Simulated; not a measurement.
# P3Ir: the cell at several levels of theory

How does the equilibrium cell of P3Ir built on the database structure prototype depend on the functional? It is relaxed with PBE and r2SCAN.

The runs shown are made with an electronic-structure code. PAW datasets, plane waves, zero pressure. (Simulation; spin polarisation is off.)

**What was measured.**

A printed reference work, data compilation reports, for a bulk crystal of P3Ir at 300 K: lattice constant a 8.0151 Å.

How close the calculation comes is told below.

## 1. Starting point

It is cubic, Im-3 (No. 204); a = 8.044 Å in the conventional setting, 16.26 Å³ an atom. Near P stand 2 P at 2.23–2.34 Å and 2 Ir at 2.36 Å; near Ir stand 6 P at 2.36 Å.

Structure file:

Space group Im-3 (No. 204). a = 8.044 Å, b = 8.044 Å, c = 8.044 Å, α = 90.00°, β = 90.00°, γ = 90.00°
```tsv
atom	site	symmetry	x	y	z
P	24g	m..	0.6455	0.0000	0.1388
Ir	8c	.-3.	0.7500	0.2500	0.2500
```

## 2. Relaxation with PBE

input.yaml

```yaml
crystal:
  lattice:
    - [-4.0218373242, 4.0218373242, 4.0218373242]
    - [4.0218373242, -4.0218373242, 4.0218373242]
    - [4.0218373242, 4.0218373242, -4.0218373242]
  atoms:
    - { symbol: P, position: [0.138836, 0.78429021, 0.64545421] }
    - { symbol: P, position: [0.138836, 0.49338179, 0.35454579] }
    - { symbol: P, position: [0.861164, 0.50661821, 0.64545421] }
    - { symbol: P, position: [0.35454579, 0.138836, 0.49338179] }
    - { symbol: P, position: [0.861164, 0.21570979, 0.35454579] }
    - { symbol: P, position: [0.64545421, 0.138836, 0.78429021] }
    - { symbol: P, position: [0.50661821, 0.64545421, 0.861164] }
    - { symbol: P, position: [0.64545421, 0.861164, 0.50661821] }
    - { symbol: P, position: [0.49338179, 0.35454579, 0.138836] }
    - { symbol: P, position: [0.35454579, 0.861164, 0.21570979] }
    - { symbol: P, position: [0.21570979, 0.35454579, 0.861164] }
    - { symbol: P, position: [0.78429021, 0.64545421, 0.138836] }
    - { symbol: Ir, position: [0.5, 0.0, 0.0] }
    - { symbol: Ir, position: [0.5, 0.5, 0.5] }
    - { symbol: Ir, position: [0.0, 0.5, 0.0] }
    - { symbol: Ir, position: [0.0, 0.0, 0.5] }
kpoints:
  mp_grid: { grid: [4, 4, 4] }
hamiltonian:
  xc: pbe
scf:
  occupations: { method: fermi_dirac, width: 0.02 }
relax:
  f_tol: 0.005
  cell: {}
```

The log of the run (excerpt; [...] marks lines left out):

```text
[...]
Pseudopotentials: kind: paw
Pseudopotential: P, paw, valence charge 5, recommended cutoff 420 eV (normal), P.paw
Pseudopotential: Ir, paw, valence charge 17, recommended cutoff 420 eV (normal), Ir.paw
Functional definition: PBE
[...]
Crystal: 16 atoms, lattice volume = 260.216 Å³
Basis set: ecut = 420 eV, 5089 PW (Γ), exchange–correlation on 96×96×96 points (8 copies of the dense FFT grid, shifted against one another)
Bands: 80, of which v1, the nominal top of the filled ones, is band 64 counted from 1 (63 counted from 0)
Symmetry: 24 space group operations
Space group: Im-3 (ITA 204), of the structure as read, at distance tolerance 6.4e-5 Å
k-points: 8 of 64
[...]
SCF iter   1: F=—  HF=-56820.201582 eV  |F-HF|=—  |Δ(HF+E_count)|=         —  Δρ=2.98e-3  dr2=2.89e-2  ethr=1.77e-3  ⟨swp⟩=9.0  Hψ=3019  notcnv=0  defer=11
[...]
relax step   1: F+E_penalty+E_count = -56820.19696794 eV  Δ(F+E_penalty+E_count) = +0.000e0 eV  max|allowed force component| = 1.566e-1 eV/Å  Δτ_max = 0.0000 Å  P = +2.325 GPa  Ω = 260.216 Å³  (8 SCF iters, dr2 threshold 1.00e-7 eV, accepted)
[...]
relax step   4: F+E_penalty+E_count = -56820.22755246 eV  Δ(F+E_penalty+E_count) = -1.263e-4 eV  max|allowed force component| = 3.355e-4 eV/Å  Δτ_max = 0.0009 Å  P = +0.001 GPa  Ω = 263.717 Å³  energy of the carried Pulay correction = -8.983e-4 eV  (5 SCF iters, dr2 threshold 2.35e-8 eV, accepted)
[...]
  F+E_penalty+E_count = -56820.22845909 eV   max|allowed force component| = 3.100e-4 eV/Å   (the final SCF, on the basis selected at the relaxed cell)
  cell:  # Å, volume = 263.7171 Å³
    - [-4.039795807967241, 4.039795807967241, 4.039795807967241]
    - [4.039795807967241, -4.039795807967241, 4.039795807967241]
    - [4.039795807967241, 4.039795807967241, -4.039795807967241]
  atoms:
    - { symbol: P, position: [0.1396970672026795, 0.7851894894988902, 0.6454924222962108] }
    - { symbol: P, position: [0.13969706720267944, 0.4942046449064685, 0.35450757770378905] }
    - { symbol: P, position: [0.8603029327973205, 0.5057953550935315, 0.645492422296211] }
    - { symbol: P, position: [0.35450757770378905, 0.13969706720267946, 0.4942046449064685] }
    - { symbol: P, position: [0.8603029327973206, 0.21481051050110964, 0.35450757770378905] }
    - { symbol: P, position: [0.6454924222962108, 0.1396970672026795, 0.7851894894988902] }
    - { symbol: P, position: [0.5057953550935315, 0.645492422296211, 0.8603029327973205] }
    - { symbol: P, position: [0.645492422296211, 0.8603029327973205, 0.5057953550935315] }
    - { symbol: P, position: [0.4942046449064684, 0.354507577703789, 0.13969706720267944] }
    - { symbol: P, position: [0.35450757770378916, 0.8603029327973206, 0.21481051050110964] }
    - { symbol: P, position: [0.21481051050110964, 0.35450757770378905, 0.8603029327973206] }
    - { symbol: P, position: [0.7851894894988904, 0.645492422296211, 0.13969706720267946] }
    - { symbol: Ir, position: [0.5, 0.0, 0.0] }
    - { symbol: Ir, position: [0.5, 0.5, 0.5] }
    - { symbol: Ir, position: [0.0, 0.5, 0.0] }
    - { symbol: Ir, position: [0.0, 0.0, 0.5] }
```

Wall time 15 s (1 × NVIDIA H100 80GB HBM3 with 2 threads of AMD EPYC 7R13 (Zen 3), shared host); peak host memory 1.1 GiB.

Ionic steps:

```csv
step,energy change (meV/atom),largest force (eV/Å),pressure (GPa),volume (Å³/atom)
1,0.0,0.1566,2.33,16.263
2,-1.7,0.1095,-0.04,16.483
3,-1.9,0.0194,-0.01,16.482
4,-1.9,0.0003,0.00,16.482
5,-2.0,0.0003,0.00,16.482
```

Step 5 solves the same cell on a plane-wave basis chosen anew, so the energy can jump there without a move.

The table lists every geometry solved, with passes on a fresh basis, whose energies don't compare exactly with the rows above.

|  | before | after | change |
| --- | --- | --- | --- |
| a (Å) | 8.044 | 8.080 | +0.45 % |
| volume (Å³/atom) | 16.263 | 16.482 | +1.35 % |
| shortest distance (Å) | 2.234 | 2.257 | +1.07 % |
| space group | Im-3 | Im-3 | same |

## 3. Relaxation with r2SCAN

Start: the result of step 2.

input.yaml

```yaml
crystal:
  lattice:
    - [-4.039795808, 4.039795808, 4.039795808]
    - [4.039795808, -4.039795808, 4.039795808]
    - [4.039795808, 4.039795808, -4.039795808]
  atoms:
    - { symbol: P, position: [0.1396970672, 0.7851894895, 0.6454924223] }
    - { symbol: P, position: [0.1396970672, 0.4942046449, 0.3545075777] }
    - { symbol: P, position: [0.8603029328, 0.5057953551, 0.6454924223] }
    - { symbol: P, position: [0.3545075777, 0.1396970672, 0.4942046449] }
    - { symbol: P, position: [0.8603029328, 0.2148105105, 0.3545075777] }
    - { symbol: P, position: [0.6454924223, 0.1396970672, 0.7851894895] }
    - { symbol: P, position: [0.5057953551, 0.6454924223, 0.8603029328] }
    - { symbol: P, position: [0.6454924223, 0.8603029328, 0.5057953551] }
    - { symbol: P, position: [0.4942046449, 0.3545075777, 0.1396970672] }
    - { symbol: P, position: [0.3545075777, 0.8603029328, 0.2148105105] }
    - { symbol: P, position: [0.2148105105, 0.3545075777, 0.8603029328] }
    - { symbol: P, position: [0.7851894895, 0.6454924223, 0.1396970672] }
    - { symbol: Ir, position: [0.5, 0.0, 0.0] }
    - { symbol: Ir, position: [0.5, 0.5, 0.5] }
    - { symbol: Ir, position: [0.0, 0.5, 0.0] }
    - { symbol: Ir, position: [0.0, 0.0, 0.5] }
kpoints:
  mp_grid: { grid: [4, 4, 4] }
hamiltonian:
  xc: r2scan
scf:
  occupations: { method: fermi_dirac, width: 0.02 }
relax:
  f_tol: 0.005
  cell: {}
output:
  write_density: true
  write_potential: true
  elf: true
  volumetric_format: npy
```

The log of the run:

```text
Engine: dft, x86_64-unknown-linux-gnu
[... 1 set-up line as earlier in the session ...]
Pseudopotential: P, paw, valence charge 5, recommended cutoff 500 eV (meta_gga), P.paw
Pseudopotential: Ir, paw, valence charge 17, recommended cutoff 500 eV (meta_gga), Ir.paw
Functional definition: r2SCAN
  parameter k0 = 0.174
  parameter k1 = 0.065
  parameter a1 = 4.9479
  exchange = r2scan_x(k0 = k0, k1 = k1, a1 = a1)
  correlation = r2scan_c
Crystal: 16 atoms, lattice volume = 263.717 Å³
Basis set: ecut = 500 eV, 6699 PW (Γ), exchange–correlation on 216×216×216 points (64 copies of the dense FFT grid, shifted against one another)
Bands: 80, of which v1, the nominal top of the filled ones, is band 64 counted from 1 (63 counted from 0)
[... 2 set-up lines as earlier in the session ...]
k-points: 8 of 64
Non-local potential: P, projectors of the file, l = 0: 2, l = 1: 2, l = 2: 2
Non-local potential: Ir, projectors of the file, l = 0: 3, l = 1: 2, l = 2: 2, l = 3: 1
PAW form: soft (Blöchl's): semilocal exchange-correlation on the pseudo side does not see the compensation charge
PAW frozen core: P, regenerated for the run's functional (the file was generated under x = pbe(κ = 0.804, μ = 0.2195149727645171), c = pbe(β = 0.06672455060314922))
PAW frozen core: Ir, regenerated for the run's functional (the file was generated under x = pbe(κ = 0.804, μ = 0.2195149727645171), c = pbe(β = 0.06672455060314922))
PAW one-centre angular grid: P, 302 points (default); XC on 160 Gauss nodes
PAW one-centre angular grid: Ir, 590 points (default); XC on 160 Gauss nodes
Initial density: superposition of atomic densities (neutral atoms: chi_scale 0, normalization atom), corrected by the library's trained network
Initial wavefunctions: pseudopotential atomic-orbital guess
Functional: x = r2scan, c = r2scan; τ floored in thin density (d = 2e-4 eV/Å³)
SCF iter   1: F=—  HF=-56916.561746 eV  |F-HF|=—  |Δ(HF+E_count)|=         —  Δρ=8.78e-3  dr2=3.39e-1  dr2_τ=4.49e-1  ethr=1.77e-3  ⟨swp⟩=8.2  Hψ=3036  notcnv=0  defer=10
preconditioner: auto → Resta (q_TF=auto, 2.419 Å⁻¹)  ε∞=7.1  [insulator: Δε(μ)=0.310 eV  Ē_g=9.103 eV  σ=0.020 eV  W_gap=1.00  n_scr=54 (ndim 8)  ℏωp=22.4 eV  f_vac=0.032  D(μ)=0.00/eV (n_scr^D=0)  ε∞_Penn≈7.1]
SCF iter   2: F=—  HF=-56916.773566 eV  |F-HF|=—  |Δ(HF+E_count)|=   2.12e-1  Δρ=4.18e-3  dr2=2.75e-2  dr2_τ=2.27e-2  ethr=2.65e-4  ⟨swp⟩=3.0  Hψ=1138  notcnv=0  defer=65
SCF iter   3: F=—  HF=-56916.776669 eV  |F-HF|=—  |Δ(HF+E_count)|=   3.10e-3  Δρ=2.34e-3  dr2=7.62e-3  dr2_τ=4.94e-4  ethr=2.15e-5  ⟨swp⟩=2.5  Hψ=891  notcnv=0  defer=65
SCF iter   4: F=—  HF=-56916.778416 eV  |F-HF|=—  |Δ(HF+E_count)|=   1.75e-3  Δρ=3.69e-4  dr2=2.44e-4  dr2_τ=1.80e-5  ethr=5.95e-6  ⟨swp⟩=2.2  Hψ=952  notcnv=0  defer=65
SCF iter   5: F=—  HF=-56916.778007 eV  |F-HF|=—  |Δ(HF+E_count)|=   4.09e-4  Δρ=6.15e-5  dr2=9.92e-6  dr2_τ=5.52e-7  ethr=1.91e-7  ⟨swp⟩=2.1  Hψ=1001  notcnv=0  defer=65
SCF iter   6: F=—  HF=-56916.778562 eV  |F-HF|=—  |Δ(HF+E_count)|=   5.55e-4  Δρ=1.07e-5  dr2=3.04e-7  dr2_τ=4.03e-8  ethr=7.75e-9  ⟨swp⟩=2.1  Hψ=960  notcnv=0  defer=65
SCF iter   7: F=-56916.778562 eV  HF=-56916.778562 eV  |F-HF|=8.95e-10  |Δ(HF+E_count)|=   4.59e-7  Δρ=1.93e-6  dr2=1.16e-8  dr2_τ=3.60e-9  ethr=7.81e-11  ⟨swp⟩=10.2  Hψ=4469  notcnv=0
SCF 1 converged in 7 iterations: F = -56916.778562 eV  dr2 = 1.16e-8
relax step   1: F+E_penalty+E_count = -56916.77856218 eV  Δ(F+E_penalty+E_count) = +0.000e0 eV  max|allowed force component| = 7.061e-2 eV/Å  Δτ_max = 0.0000 Å  P = -2.417 GPa  Ω = 263.717 Å³  (7 SCF iters, dr2 threshold 1.00e-7 eV, accepted)
[... 13 lines left out ...]
relax step   2: F+E_penalty+E_count = -56916.80652002 eV  Δ(F+E_penalty+E_count) = -2.796e-2 eV  max|allowed force component| = 8.865e-2 eV/Å  Δτ_max = 0.0037 Å  P = +0.381 GPa  Ω = 259.682 Å³  energy of the carried Pulay correction = +1.123e-3 eV  (6 SCF iters, dr2 threshold 1.60e-6 eV, accepted)
[... 9 lines left out ...]
relax step   3: F+E_penalty+E_count = -56916.80894480 eV  Δ(F+E_penalty+E_count) = -2.425e-3 eV  max|allowed force component| = 1.717e-2 eV/Å  Δτ_max = 0.0030 Å  P = -0.019 GPa  Ω = 260.207 Å³  energy of the carried Pulay correction = +9.758e-4 eV  (5 SCF iters, dr2 threshold 4.91e-7 eV, accepted)
[... 9 lines left out ...]
relax step   4: F+E_penalty+E_count = -56916.80903477 eV  Δ(F+E_penalty+E_count) = -8.998e-5 eV  max|allowed force component| = 3.217e-4 eV/Å  Δτ_max = 0.0007 Å  P = -0.001 GPa  Ω = 260.174 Å³  energy of the carried Pulay correction = +9.849e-4 eV  (5 SCF iters, dr2 threshold 1.84e-8 eV, accepted)
[... 9 lines left out ...]
relax step   5: F+E_penalty+E_count = -56916.80803582 eV  Δ(F+E_penalty+E_count) = +9.990e-4 eV  max|allowed force component| = 3.367e-4 eV/Å  Δτ_max = 0.0000 Å  P = -0.002 GPa  Ω = 260.174 Å³  stress off target by 2.40e-3 GPa  SCF on the basis re-selected at this cell (its energy is not comparable with the rows above)  (5 SCF iters)
basis re-selected at this cell: Δ(F+E_penalty+E_count) = +9.990e-4 eV, ΔP = -0.001 GPa vs the last step (what re-selecting the basis moved, of the pressure what is left beyond the Pulay correction that the steps carried, after the strain that the cell walked since its last selection, with what the two solves' SCF thresholds leave and, on support functions, any second-order correction that the steps lacked; it is no measure of the basis error at this ecutwfc). This SCF's stress stands 2.40e-3 GPa from its target on what of the cell is left free (relax.cell.stress_tol is 5.00e-2 GPa) and its largest allowed force component is 3.37e-4 eV/Å (relax.f_tol is 5.00e-3 eV/Å): within both
SCF converged after 5 iterations
Free energy (F): -56916.808036 eV
Harris-Foulkes:  -56916.808036 eV  (|F-HF|=0.00e0)
Internal energy: -56916.808032 eV  (E = F + TS)
E sigma→0 (E₀):  -56916.808034 eV
Entropy (-TS):   -0.000004 eV (-0.000 meV/atom)
Fermi energy:    13.185266 eV
--- Per-component energies (eV) ---
  E_band       = -989.633837
  E_kinetic    = 3357.126006
  E_local      = -9479.549354  (includes V_loc(G=0)·N_el)
  E_nonlocal   = 682.610516
  E_hartree    = 3759.458055
  E_xc         = -1736.453538
  E_vxc        = -2137.337400  (∫ρ·V_xc dr)
  E_paw        = -43906.626502  (= ΣΔE_a)
  E_vpaw       = -1051.523375  (= ΣTr[D̂ρ^β])
  E_aug_tail   = -0.000035  (compensation charges beyond the density's cutoff)
  E_vtau       = 120.123483  (kinetic-family band-sum trace: ∫τ·v_τ [+ j·A + Jᵃ·Aᵃ] dr)
  E_ewald      = -9591.015499
  E_core_change = -2.357680  (= ΣΔE_core)
  E_smearing   = -0.000004  (= −TS)
  E_closure    = 0.000000  (closes the sum)
  Σ components = -56916.808036   (vs F -56916.808036, Δ=0.00e0)
--- Forces (eV/Å), atoms counted from 1 ---
  atom   1  P     -0.00033667     0.00000000     0.00004271
  atom   2  P      0.00033667     0.00000000     0.00004271
  atom   3  P     -0.00033667    -0.00000000    -0.00004271
  atom   4  P      0.00004271     0.00033667     0.00000000
  atom   5  P      0.00033667    -0.00000000    -0.00004271
  atom   6  P      0.00004271    -0.00033667    -0.00000000
  atom   7  P      0.00000000    -0.00004271    -0.00033667
  atom   8  P     -0.00004271    -0.00033667     0.00000000
  atom   9  P     -0.00000000     0.00004271     0.00033667
  atom  10  P     -0.00004271     0.00033667    -0.00000000
  atom  11  P      0.00000000    -0.00004271     0.00033667
  atom  12  P     -0.00000000     0.00004271    -0.00033667
  atom  13  Ir     0.00000000    -0.00000000    -0.00000000
  atom  14  Ir     0.00000000    -0.00000000    -0.00000000
  atom  15  Ir     0.00000000    -0.00000000     0.00000000
  atom  16  Ir     0.00000000    -0.00000000    -0.00000000
  max |Σ_I F_I| component: 1.44e-17 eV/Å
--- Stress (GPa, compression-positive) ---
       -0.002397      -0.000000      -0.000000
       -0.000000      -0.002397      -0.000000
       -0.000000       0.000000      -0.002397
  P = ⅓ Tr σ = -0.0024 GPa (-0.024 kbar)
--- Band table (eV; the first three rows and the last of 8) ---
  k-point 0: bands = ["-82.3402", "-82.3402", "-82.3402", "-82.3401", "-38.7031", "-38.7031", "-38.7031", "-38.7000", "-38.7000", "-38.7000", "-38.6976", "-38.6976", "-38.5051", "-38.5051", "-38.5051", "-38.5013", "-3.6874", "-1.8514", "-1.8514", "0.5670", "0.5670", "0.5670", "0.9287", "0.9287", "0.9287", "1.7852", "1.7852", "1.7852", "4.7334", "4.7334", "4.9192", "5.7397", "5.7397", "5.7397", "5.9212", "6.3977", "6.3977", "6.3977", "7.1831", "7.1831", "7.4662", "7.4662", "7.4662", "8.5682", "8.5682", "8.5682", "9.0494", "9.0494", "9.0494", "9.0715", "9.0715", "9.0715", "9.4909", "9.4909", "9.4909", "9.7737", "9.7737", "9.7737", "10.3640", "10.3640", "10.9943", "11.2960", "11.2960", "13.0252", "13.6869", "13.6869", "13.6930", "13.6930", "13.6930", "14.5141", "14.5141", "14.5141", "15.7211", "15.7211", "15.7211", "16.4124", "16.4124", "16.4124", "17.0559", "17.7969"]
[... 3 lines left out ...]
--- Relaxed structure (4 steps of the walk, 4 accepted, 1 SCFs on fresh bases) ---
  F+E_penalty+E_count = -56916.80803582 eV   max|allowed force component| = 3.367e-4 eV/Å   (the final SCF, on the basis selected at the relaxed cell)
  cell:  # Å, volume = 260.1740 Å³
    - [-4.02162267458294, 4.02162267458294, 4.02162267458294]
    - [4.02162267458294, -4.02162267458294, 4.02162267458294]
    - [4.02162267458294, 4.02162267458294, -4.02162267458294]
  atoms:
    - { symbol: P, position: [0.13924837494501088, 0.7850568361338724, 0.6458084611888616] }
    - { symbol: P, position: [0.13924837494501088, 0.4934399137561494, 0.35419153881113846] }
    - { symbol: P, position: [0.8607516250549894, 0.506560086243851, 0.6458084611888618] }
    - { symbol: P, position: [0.35419153881113846, 0.13924837494501088, 0.4934399137561494] }
    - { symbol: P, position: [0.8607516250549894, 0.21494316386612766, 0.35419153881113835] }
    - { symbol: P, position: [0.6458084611888616, 0.13924837494501088, 0.7850568361338724] }
    - { symbol: P, position: [0.5065600862438511, 0.6458084611888619, 0.8607516250549894] }
    - { symbol: P, position: [0.6458084611888617, 0.8607516250549893, 0.506560086243851] }
    - { symbol: P, position: [0.4934399137561494, 0.35419153881113846, 0.13924837494501088] }
    - { symbol: P, position: [0.3541915388111383, 0.8607516250549894, 0.21494316386612763] }
    - { symbol: P, position: [0.21494316386612766, 0.35419153881113835, 0.8607516250549894] }
    - { symbol: P, position: [0.7850568361338726, 0.6458084611888617, 0.13924837494501088] }
    - { symbol: Ir, position: [0.5, 0.0, 0.0] }
    - { symbol: Ir, position: [0.5, 0.5, 0.5] }
    - { symbol: Ir, position: [0.0, 0.5, 0.0] }
    - { symbol: Ir, position: [0.0, 0.0, 0.5] }
```

It took 17 s on 1 × NVIDIA H100 80GB HBM3 with 2 threads of AMD EPYC 7R13 (Zen 3), shared host; peak host memory 1.6 GiB.

The path of the relaxation:

```
step  energy change (meV/atom)  largest force (eV/Å)  pressure (GPa)  volume (Å³/atom)
   1                       0.0                0.0706           -2.42            16.482
   2                      -1.7                0.0887            0.38            16.230
   3                      -1.9                0.0172           -0.02            16.263
   4                      -1.9                0.0003            0.00            16.261
   5                      -1.8                0.0003            0.00            16.261
```

Step 5 solves the same cell on a plane-wave basis chosen anew, so the energy can jump there without a move.

The table lists every geometry solved, with passes on a fresh basis, whose energies don't compare exactly with the rows above.

```
                       before   after   change
                a (Å)   8.080   8.043  -0.45 %
     volume (Å³/atom)  16.482  16.261  -1.34 %
shortest distance (Å)   2.257   2.240  -0.77 %
          space group    Im-3    Im-3     same
```

The maps below are laid out on this run's own conventional cell (a, b, c = 8.043, 8.043, 8.043 Å).

Density in a lattice plane of the grid's cell (edges 8.04 and 8.04 Å, at 0.000 of the third edge), which holds P.

Ten even steps from '0' (0.00 e/Å³) to '9' (0.82 e/Å³):
```
000001379974347997310000
000002564377677346520000
000012651179897115621000
000012576576567567521000
221111245532223554211112
653110112111011121101135
974110011110001111001147
753100122221112222100135
331100135542124553100113
221001247753235774210012
331100135542124553100113
753100122221112222100135
974110011110001111001147
653110112111011121101135
221111245532223554211112
000012576576567567521000
000012651179897115621000
000002564377677346520000
000001379974347997310000
000001258853235885210000
```
Columns run along the first of these edges and rows up along the second, over one cell in 24 and 20 even steps from the bottom left corner. Atoms in the plane (fractional): P at (0.65, 0.14), P at (0.35, 0.14), P at (0.65, 0.86), P at (0.35, 0.86).

ELF in the same plane.

Ten even steps from ' ' (0.00) to '@' (0.92):
```
          --**%%@@@@##++==++##@@@@%%**--        
        ..==**--    ++%%%%%%++    --**==..      
        ::++##::    ++@@@@@@++    --##++::      
....    ..==####--::**%%@@%%**::--####==..    ..
++==::    ..==********++++++********==..    ::==
@@%%++..    ..::::::....  ....::::::..    ..++%%
@@@@**::                                  ::**@@
%%%%++::    ..::====::..  ..::====::..    ::++%%
==--::      --##%%%%**::..::**%%%%##--      ::--
....      ..++%%@@@@##--..--##@@@@%%++..      ..
==--::      --##%%%%**::..::**%%%%##--      ::--
%%%%++::    ..::====::..  ..::====::..    ::++%%
@@@@**::                                  ::**@@
@@%%++..    ..::::::....  ....::::::..    ..++%%
++==::    ..==********++++++********==..    ::==
....    ..==####--::**%%@@%%**::--####==..    ..
        ::++##--    ++@@@@@@++    ::##++::      
        ..==**--    ++%%%%%%++    --**==..      
          --**%%@@@@##++==++##@@@@%%**--        
          ::++%%@@@@##--..--##@@@@%%++::        
```
Columns run along the first of these edges and rows up along the second, over one cell in 24 and 20 even steps from the bottom left corner. Atoms in the plane (fractional): P at (0.65, 0.14), P at (0.35, 0.14), P at (0.65, 0.86), P at (0.35, 0.86).

Both are smooth fields of the valence electrons: close to the nuclei they are not physical.

The highest ELF values outside the cores: 0.92 on the P–P line, 1.1 Å from P; 0.92 in the shell around P, 0.7 Å from P; 0.91 on the P–Ir line, 0.8 Å from P.

## 4. Results

```
 level  a (Å)  volume (Å³/atom)  space group  SCF geometries
   PBE  8.080            16.482         Im-3               5
r2SCAN  8.043            16.261         Im-3               5
```

What this shows: The first relaxation changed the volume by +1.3 % from the start. r2SCAN gives the smallest cell and PBE the largest; they differ by 1.4 % in volume, a mean of 0.5 % in length. A measured a is 8.0151 Å (300 K; a printed reference work, data compilation); the misses are PBE +0.8 %, r2SCAN +0.4 %. The calculation is for a static lattice, without the thermal expansion and zero-point motion that a measured cell holds.
